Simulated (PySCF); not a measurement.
# GeH4 (SMILES [GeH4]) at wB97X/def2-TZVP

What is the vertical ionisation energy of GeH4 at wB97X/def2-TZVP? 

The results are computed with PySCF 2.14.0.

3 further runs of the same task are left out: 3 set aside as unsound or not needed. Runs told in other sessions of the task aren't counted.

**Experimental background.**

All the values below are taken from reference works and serve as general checks on a calculation rather than fine tests.

The Ge-H bond length of the tetrahedral molecule is given as 1.5251 Å, from infrared and Raman spectroscopy [2], and as 1.527 Å [1]. The two differ by about 0.002 Å, so either can serve as the reference for a computed geometry.

The fundamentals from vibrational spectroscopy are ν1 (a1) at 2106 cm⁻¹, ν2 (e) at 930.9 cm⁻¹, ν3 (t2) at 2113.6 cm⁻¹ and ν4 (t2) at 819.3 cm⁻¹ [3]. The antisymmetric stretch is also listed at 2114 cm⁻¹ [1]. In these older values the two stretches lie about 8 cm⁻¹ apart; later high-resolution work puts them closer still, within roughly 1 cm⁻¹, so their order is a poor test of a harmonic calculation. Against a static calculation, zero-point motion lengthens the bond by roughly 0.01 Å, and anharmonicity lowers the stretching fundamentals by roughly 80 cm⁻¹ from their harmonic values.

Soft X-ray absorption shows Ge 3p excitation lines at 124.7 and 129.7 eV [4]. These compare with energies of core-excited states, not with ground-state orbital energies.

The ⁷³Ge NMR shift is −283.7 ppm relative to Me4Ge [5], probably measured in the liquid or in solution rather than in the gas, so it is only a rough guide for the free molecule; a computed counterpart needs the shielding of both molecules at the same level of theory.

Two energies call for caution. The proton affinity, for formation of GeH5⁺, is 166.2 kcal/mol from work of 1980 [6]; it is tied to the scale of its time, and the later scale is higher. The first ionisation potential is listed as 11.33 eV [6], an old onset value well above the adiabatic threshold of about 10.5 eV from later photoionisation work, and it is not a sound reference for an adiabatic calculation.

Sources

[1] a printed reference work, on XH stretching frequencies of simple hydrides
[2] a printed reference work, on gas-phase molecular structures, bond lengths and angles
[3] a printed reference work, on vibrational frequencies of small polyatomic molecules
[4] a printed reference work, on synchrotron absorption and photoionization spectroscopy of molecules
[5] a printed reference work, on NMR chemical shifts of germanium, tin and lead
[6] a printed reference work, on gas-phase ion energetics and ionization potentials

This is context; the session makes no direct comparison.

## Step 1: The molecule

GeH4 has 5 atoms, charge 0, and is taken as a singlet. As SMILES, `[GeH4]`. Geometry: relaxed at PBE0-D4/def2-TZVP.

Bond lengths: Ge1–H2 1.534 Å, Ge1–H3 1.534 Å, Ge1–H4 1.534 Å, Ge1–H5 1.534 Å. Angles: H2–Ge1–H3 109.5°, H2–Ge1–H4 109.5°, H2–Ge1–H5 109.5°, H3–Ge1–H4 109.5°, H3–Ge1–H5 109.5°, H4–Ge1–H5 109.5°.

## Step 2: A single-point energy at wB97X/def2-TZVP

Contents of calc.py:

```python
from pyscf import gto, dft

system = gto.M(
    atom='''
Ge     0.000189     0.000189     0.000000
H      2.169595    -1.429200     1.286148
H     -2.340993    -0.056692     1.708690
H     -0.622098    -1.264416    -2.533367
H      0.793307     2.750307    -0.461282
''',
    verbose=4,
    max_memory=1860,
    unit='bohr',
    basis='def2-tzvp',
    spin=0,
)

myscf = dft.RKS(system, xc='wb97x')
myscf.grids.level = 5
myscf.conv_tol = 1e-10
myscf.kernel()
if not myscf.converged:
    myscf = myscf.newton().run(myscf.mo_coeff, myscf.mo_occ)

etot = myscf.e_tot
print('E(%s) = %.9f' % ('WB97X', etot))
```

Run with:

```
$ OMP_NUM_THREADS=1 python calc.py
```

The log of the run:

```text
PySCF version 2.14.0

[INPUT] num. atoms = 5
[INPUT] num. electrons = 36
[INPUT] charge = 0
[INPUT] spin (= nelec alpha-beta = 2S) = 0
[INPUT] symmetry False subgroup None
[INPUT] Mole.unit = bohr
[INPUT] Symbol           X                Y                Z      unit          X                Y                Z       unit  Magmom
[INPUT]  1 Ge     0.000100014493   0.000100014493   0.000000000000 AA    0.000189000000   0.000189000000   0.000000000000 Bohr   0.0
[INPUT]  2 H      1.148100230926  -0.756300069847   0.680600211470 AA    2.169595000000  -1.429200000000   1.286148000000 Bohr   0.0
[INPUT]  3 H     -1.238800146523  -0.030000114441   0.904199808527 AA   -2.340993000000  -0.056692000000   1.708690000000 Bohr   0.0
[INPUT]  4 H     -0.329200084559  -0.669100132323  -1.340600083297 AA   -0.622098000000  -1.264416000000  -2.533367000000 Bohr   0.0
[INPUT]  5 H      0.419799985663   1.455399787434  -0.244099922208 AA    0.793307000000   2.750307000000  -0.461282000000 Bohr   0.0

nuclear repulsion = 45.420422448038
number of shells = 32
number of NR pGTOs = 132
number of NR cGTOs = 72
basis = def2-tzvp
ecp = {}

******** <class 'pyscf.dft.rks.RKS'> ********
method = RKS
initial guess = minao
damping factor = 0
level_shift factor = 0
DIIS = <class 'pyscf.scf.diis.CDIIS'>
diis_start_cycle = 1
diis_space = 8
diis_damp = 0
SCF conv_tol = 1e-10
SCF conv_tol_grad = None
SCF max_cycles = 50
direct_scf = True
direct_scf_tol = 1e-13
XC library pyscf.dft.libxc version 7.0.0
    S. Lehtola, C. Steigemann, M. J.T. Oliveira, and M. A.L. Marques.,  SoftwareX 7, 1–5 (2018)
XC functionals = wb97x
radial grids:
    Treutler-Ahlrichs [JCP 102, 346 (1995); DOI:10.1063/1.469408] (M4) radial grids

becke partition: Becke, JCP 88, 2547 (1988); DOI:10.1063/1.454033
pruning grids: <function nwchem_prune>
grids dens level: 5
symmetrized grids: False
atomic radii adjust function: <function treutler_atomic_radii_adjust>
small_rho_cutoff = 0
Set gradient conv threshold to 1e-05
Initial guess from minao.
tot grids = 138896
init E= -2078.53651682268
  HOMO = -0.386997270447638  LUMO = 0.0707484661932316  gap/eV = 12.45590
cycle= 1 E= -2079.40540220578  delta_E= -0.869  |g|= 0.598  |ddm|= 1.46
  HOMO = -0.46509754512437  LUMO = 0.0954782816289965  gap/eV = 15.25405
cycle= 2 E= -2079.40846928133  delta_E= -0.00307  |g|= 0.614  |ddm|= 0.426
  HOMO = -0.449089575860466  LUMO = 0.108720276758233  gap/eV = 15.17878
cycle= 3 E= -2079.43247653891  delta_E= -0.024  |g|= 0.0121  |ddm|= 0.208
  HOMO = -0.444743197424533  LUMO = 0.112841635072994  gap/eV = 15.17266
cycle= 4 E= -2079.43255687716  delta_E= -8.03e-05  |g|= 0.0046  |ddm|= 0.0222
  HOMO = -0.445581456769074  LUMO = 0.112470700397357  gap/eV = 15.18537
cycle= 5 E= -2079.43256177282  delta_E= -4.9e-06  |g|= 0.000549  |ddm|= 0.00454
  HOMO = -0.445578057264085  LUMO = 0.112483303521297  gap/eV = 15.18562
cycle= 6 E= -2079.43256188791  delta_E= -1.15e-07  |g|= 6.9e-05  |ddm|= 0.000948
  HOMO = -0.445581029859493  LUMO = 0.112477774644906  gap/eV = 15.18555
cycle= 7 E= -2079.4325618926  delta_E= -4.69e-09  |g|= 8.38e-06  |ddm|= 0.000301
  HOMO = -0.445582153811961  LUMO = 0.112475589025733  gap/eV = 15.18552
cycle= 8 E= -2079.43256189267  delta_E= -6.73e-11  |g|= 5.91e-07  |ddm|= 4.78e-05
  HOMO = -0.445582206285204  LUMO = 0.112475485368128  gap/eV = 15.18552
Extra cycle  E= -2079.43256189268  delta_E= -9.55e-12  |g|= 3.74e-07  |ddm|= 2.03e-06
converged SCF energy = -2079.43256189268
E(WB97X) = -2079.432561893
```

Run time: 11 s. Hardware: 1 thread of Arm Neoverse V1, shared host; peak memory 0.35 GiB.

## Step 3: The doublet cation, same level

Contents of input.xyz:

```xyz
5

Ge     0.000100     0.000100     0.000000
H      1.148100    -0.756300     0.680600
H     -1.238800    -0.030000     0.904200
H     -0.329200    -0.669100    -1.340600
H      0.419800     1.455400    -0.244100
```

Contents of job.py:

```python
from pyscf import gto, dft

system = gto.M(
    atom='input.xyz',
    spin=1,
    max_memory=1860,
    verbose=4,
    basis='def2-tzvp',
    charge=1,
)

mf = dft.UKS(system)
mf.xc = 'wb97x'
mf.conv_tol = 1e-10
mf.grids.level = 5
mf.kernel()
if not mf.converged:
    mf = mf.newton().run(mf.mo_coeff, mf.mo_occ)

energy = mf.e_tot
print('E(%s) = %.9f' % ('WB97X', energy))
```

Run with:

```
$ OMP_NUM_THREADS=1 python job.py
```

The log of the run:

```text
PySCF version 2.14.0

[INPUT] num. atoms = 5
[INPUT] num. electrons = 35
[INPUT] charge = 1
[INPUT] spin (= nelec alpha-beta = 2S) = 1
[INPUT] symmetry False subgroup None
[INPUT] Mole.unit = angstrom
[INPUT] Symbol           X                Y                Z      unit          X                Y                Z       unit  Magmom
[INPUT]  1 Ge     0.000100000000   0.000100000000   0.000000000000 AA    0.000188972612   0.000188972612   0.000000000000 Bohr   0.0
[INPUT]  2 H      1.148100000000  -0.756300000000   0.680600000000 AA    2.169594563613  -1.429199868009   1.286147600379 Bohr   0.0
[INPUT]  3 H     -1.238800000000  -0.030000000000   0.904200000000 AA   -2.340992723111  -0.056691783737   1.708690361832 Bohr   0.0
[INPUT]  4 H     -0.329200000000  -0.669100000000  -1.340600000000 AA   -0.622097840207  -1.264415749946  -2.533366842592 Bohr   0.0
[INPUT]  5 H      0.419800000000   1.455400000000  -0.244100000000 AA    0.793307027092   2.750307401692  -0.461282147006 Bohr   0.0

nuclear repulsion = 45.4204242212624
number of shells = 32
number of NR pGTOs = 132
number of NR cGTOs = 72
basis = def2-tzvp
ecp = {}

******** <class 'pyscf.dft.uks.UKS'> ********
method = UKS
initial guess = minao
damping factor = 0
level_shift factor = 0
DIIS = <class 'pyscf.scf.diis.CDIIS'>
diis_start_cycle = 1
diis_space = 8
diis_damp = 0
SCF conv_tol = 1e-10
SCF conv_tol_grad = None
SCF max_cycles = 50
direct_scf = True
direct_scf_tol = 1e-13
number electrons alpha = 18  beta = 17
XC library pyscf.dft.libxc version 7.0.0
    S. Lehtola, C. Steigemann, M. J.T. Oliveira, and M. A.L. Marques.,  SoftwareX 7, 1–5 (2018)
XC functionals = wb97x
radial grids:
    Treutler-Ahlrichs [JCP 102, 346 (1995); DOI:10.1063/1.469408] (M4) radial grids

[... 11 lines left out ...]
[... the frontier-level lines of each cycle are left out ...]
[... 1 line left out ...]
[... 79 lines left out ...]
SCF not converged.
SCF energy = -2078.97360677381 after 50 cycles  <S^2> = 0.75555683  2S+1 = 2.0055491
[... 1 line left out ...]
******** <class 'pyscf.soscf.newton_ah.SecondOrderUKS'> ********
method = SecondOrderUKS
initial guess = minao
damping factor = 0
level_shift factor = 0
DIIS = <class 'pyscf.scf.diis.CDIIS'>
diis_start_cycle = 1
diis_space = 8
diis_damp = 0
SCF conv_tol = 1e-10
SCF conv_tol_grad = None
SCF max_cycles = 50
direct_scf = True
direct_scf_tol = 1e-13
number electrons alpha = 18  beta = 17
XC library pyscf.dft.libxc version 7.0.0
    S. Lehtola, C. Steigemann, M. J.T. Oliveira, and M. A.L. Marques.,  SoftwareX 7, 1–5 (2018)
XC functionals = wb97x
radial grids:
    Treutler-Ahlrichs [JCP 102, 346 (1995); DOI:10.1063/1.469408] (M4) radial grids

becke partition: Becke, JCP 88, 2547 (1988); DOI:10.1063/1.454033
pruning grids: <function nwchem_prune>
grids dens level: 5
symmetrized grids: False
atomic radii adjust function: <function treutler_atomic_radii_adjust>
small_rho_cutoff = 0
******** <class 'pyscf.dft.uks.UKS'> Newton solver flags ********
SCF tol = 1e-10
conv_tol_grad = None
max. SCF cycles = 50
direct_scf = True
direct_scf_tol = 1e-13
max_cycle_inner = 12
max_stepsize = 0.05
ah_start_tol = 1e+09
ah_level_shift = 0
ah_conv_tol = 1e-12
ah_lindep = 1e-14
ah_start_cycle = 1
ah_max_cycle = 40
ah_grad_trust_region = 2.5
kf_interval = 4
kf_trust_region = 5
canonicalization = True
Set conv_tol_grad to 1e-05
Initial guess E= -2078.97360677381  |g|= 5.76254e-06
macro= 0  E= -2078.97360672834  delta_E= 4.54734e-08  |g|= 5.76254e-06  1 KF 10 JK
macro= 1  E= -2078.97360674188  delta_E= -1.3541e-08  |g|= 2.08259e-05  1 KF 8 JK
macro= 2  E= -2078.97360674209  delta_E= -2.13731e-10  |g|= 1.53669e-05  1 KF 4 JK
macro= 3  E= -2078.97360674209  delta_E= 0  |g|= 2.89888e-06  1 KF 2 JK
Canonicalize SCF orbitals
macro X = 4  E=-2078.97360674209  |g|= 2.89888e-06  total 5 KF 29 JK
converged SCF energy = -2078.97360674209  <S^2> = 0.75558605  2S+1 = 2.0055783
E(WB97X) = -2078.973606742
```

Wall time 1.8 min (1 thread of Arm Neoverse V1, shared host); peak memory 0.51 GiB.

## Step 4: Outcome

Level: wB97X/def2-TZVP.

| quantity | value |
| --- | --- |
| singlet GeH4: total energy | -2079.43256 Eh |
| singlet GeH4: dipole moment | 0.00 D |
| singlet GeH4: HOMO energy | -12.12 eV |
| singlet GeH4: LUMO energy | 3.06 eV |
| singlet GeH4: HOMO–LUMO gap | 15.19 eV |
| doublet cation: total energy | -2078.97361 Eh |
| doublet cation: HOMO energy (highest over α and β) | -18.89 eV |
| doublet cation: LUMO energy (lowest over α and β) | -12.83 eV |
| doublet cation: ⟨S²⟩ | 0.756 |
| vertical ionisation energy (to the doublet cation) | 12.489 eV |

Removing an electron at fixed nuclei costs 12.49 eV (288 kcal/mol). −ε(HOMO) before ionisation, 12.12 eV, is 0.36 eV below this ionisation energy.
